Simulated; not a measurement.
# Y: how the settings move a single-point run

How sensitive is a single-point run of Y to its settings? A reference run comes first, then one run with altered input.

Program: an electronic-structure code. Level of theory: reference: DFT, PBEsol, all-electron LAPW, scalar-relativistic; levels and slopes on a fine mesh, independent-particle optical spectra. These are calculated values, not measurements.

### 1 The starting structure

It takes space group P6_3/mmc (No. 194, hexagonal). Conventional cell: a = 3.594 Å, b = 3.594 Å, c = 5.607 Å, α = 90.00°, β = 90.00°, γ = 120.00°. Around Y (site symmetry -6m2) lie 12 Y at 3.49 to 3.59 Å.

Coordinates:

```cif
data_structure
_symmetry_space_group_name_H-M 'P6_3/mmc'
_symmetry_Int_Tables_number 194
_cell_length_a 3.5945
_cell_length_b 3.5945
_cell_length_c 5.6067
_cell_angle_alpha 90.000
_cell_angle_beta 90.000
_cell_angle_gamma 120.000
_cell_volume 62.74
loop_
_atom_site_label
_atom_site_type_symbol
_atom_site_symmetry_multiplicity
_atom_site_Wyckoff_symbol
_atom_site_fract_x
_atom_site_fract_y
_atom_site_fract_z
_atom_site_occupancy
Y1 Y 2 c 0.33333 0.66667 0.25000 1
```

### 2 Reference

Input file input.yaml:

```yaml
crystal:
  lattice:
    - [3.59449354923, 0.0, 0.0]
    - [-1.79724677462, 3.11292272737, 0.0]
    - [0.0, 0.0, 5.60666764137]
  atoms:
    - { symbol: "Y", position: [0.333333333333, 0.666666666667, 0.25] }
    - { symbol: "Y", position: [0.666666666667, 0.333333333333, 0.75] }
kpoints:
  mp_grid: { grid: [10, 10, 6] }
scf:
  occupations: { method: fermi_dirac, width: 0.1 }
hamiltonian:
  xc: pbesol
  pseudopotentials: { kind: all_electron, lapw: { basis_error: 0.001 } }
output:
  forces: true
  stress: true
  eigenvalues: true
  eigenstates:
    nscf_kmesh: { grid: [16, 16, 12] }
    de_dk: true
    e_range: [-14, 14]
  optics:
    e_range: [0, 25]
    de: 0.2
    sigma: 0.25
    bands: { spectra_wanted_up_to: 25 }
    nscf_kmesh: { grid: [16, 16, 12] }
    drude_damping: 0.1
checkpoint:
  write: ck
  write_wavefunctions: false
```

On the command line:

```sh
dft run input.yaml --threads 1 --pin off --max-ram 3072MiB --backend cpu --events-out ev --progress --plain --runs-dir out
```

### 3 Changed: lower_state_search full

input.yaml: that of step 2 with these lines changed.

```diff
@@ -12,2 +12,3 @@
   occupations: { method: fermi_dirac, width: 0.1 }
+  lower_state_search: full
 hamiltonian:
```

Q: Predict the outcome of this session. Wanted: for each run, ending; energy change; pressure; gap; force.

The runs gave:

| run | ending | energy change | pressure (GPa) | gap (eV) | force (eV/Å) | cycles | time |
| --- | --- | --- | --- | --- | --- | --- | --- |
| reference | converged | 0 | 0.0 | 0.00 | 0.00 | - | 2 min |
| 1: lower_state_search full | converged | 0.0 meV/atom | 0.0 | 0.00 | 0.00 | 11 | 4.7 min |

Residual by cycle in the longest SCF loop of each run; runs are numbered as in the table. The quantity is the density residual dr2, in eV.

| cycle | reference | run 1 |
| --- | --- | --- |
| 1 | 0.0586 | 0.0586 |
| 2 | 0.0261 | 0.0261 |
| 3 | 0.00793 | 0.00793 |
| 4 | 9.8e-4 | 9.8e-4 |
| 5 | 7.9e-5 | 7.9e-5 |
| 6 | 1.0e-5 | 1.0e-5 |
| 7 | 1.4e-7 | 1.4e-7 |
| 8 | 1.6e-8 | 1.6e-8 |
| 9 | 4.6e-10 | 4.6e-10 |
| 10 | 4.6e-11 | 4.6e-11 |
| 11 | 3.2e-12 | 3.2e-12 |

The changed input (search for lower states) leaves the energy the same to the digits printed.

**Sources of the measured values.**

The stable form of yttrium under ordinary conditions is the hcp α phase. Its hexagonal cell is given in a reference work as a = 3.65 Å and c = 5.73 Å [3]. A measurement on yttrium foil by EXAFS at the Y K-edge gives a first-shell Y–Y distance of 3.61 ± 0.01 Å, fitted as one shell of 12 neighbours [7]. In the hcp cell these are six neighbours at the distance a and six slightly closer ones, so the fitted distance is an average over the two sets and agrees with the cell.

The energy needed to separate the crystal into atoms comes from reference works. One gives 100.49 kcal/mol at 0 K and 100.7 kcal/mol at 298.15 K [2]; the difference of about 0.2 kcal/mol reflects the larger heat content of the gas. The formation enthalpy of the atomic gas is also given as 421.3 kJ/mol [1], which matches the room-temperature value. Cohesive energies are listed as 4.37 eV/atom at 0 K, relative to neutral ground-state atoms [5], and as 100.8 kcal/mol [6]; these are the same value in different units. A static calculation leaves out the zero-point motion of the crystal, and its cohesive energy should therefore be compared with the 0 K value raised by roughly 0.02 eV/atom.

The standard entropy at 298 K is 44.4 J/(mol K) [4]. The transition from the α phase to the bcc β phase, which takes place on heating shortly below the melting point, has a compiled enthalpy of 4.99 kJ/mol [4], also given as 5.0 kJ/mol [11].

The compiled densities are 4.47 g/cm³ [10], 4.457 g/cm³ [8] and 4.478 g/cm³ [9]. The first is the usual value and agrees with the cell above; the other two are slightly off, one low and one high.

Sources

[1] a printed reference work, on standard thermodynamic data of minerals and elements
[2] a printed reference work, on thermochemical properties of yttrium and zinc compounds
[3] a printed reference work, on periodic table of element crystal structure data
[4] a printed reference work, on thermodynamic properties of rare-earth metals
[5] a printed reference work, on covalent crystals and cohesive energies of elements
[6] a printed reference work, on crystal bonding, cohesive energies and elasticity of elements
[7] "Local Environment of Sc and Y Dopant Ions in Aluminum Nitride Thin Films" (2024, doi:10.1021/acsaelm.3c01390)
[8] a printed reference work, on nodularising agents and rare earths for cast iron
[9] a printed reference work, on physical and magnetic constants of rare-earth metals
[10] a printed reference work, on physical constants of elements and simple compounds
[11] a printed reference work, on enthalpies of polymorphic transitions in elements and compounds

Time and hardware: of two timed runs behind this (inputs of 2 atoms), the shorter needed 2 min of wall time and the longer 4.7 min, on one thread of Intel Xeon Platinum 8488C (Sapphire Rapids). For example: PBEsol band structure, 2 min. The hosts were shared, so the times are rough. The program was a development build.
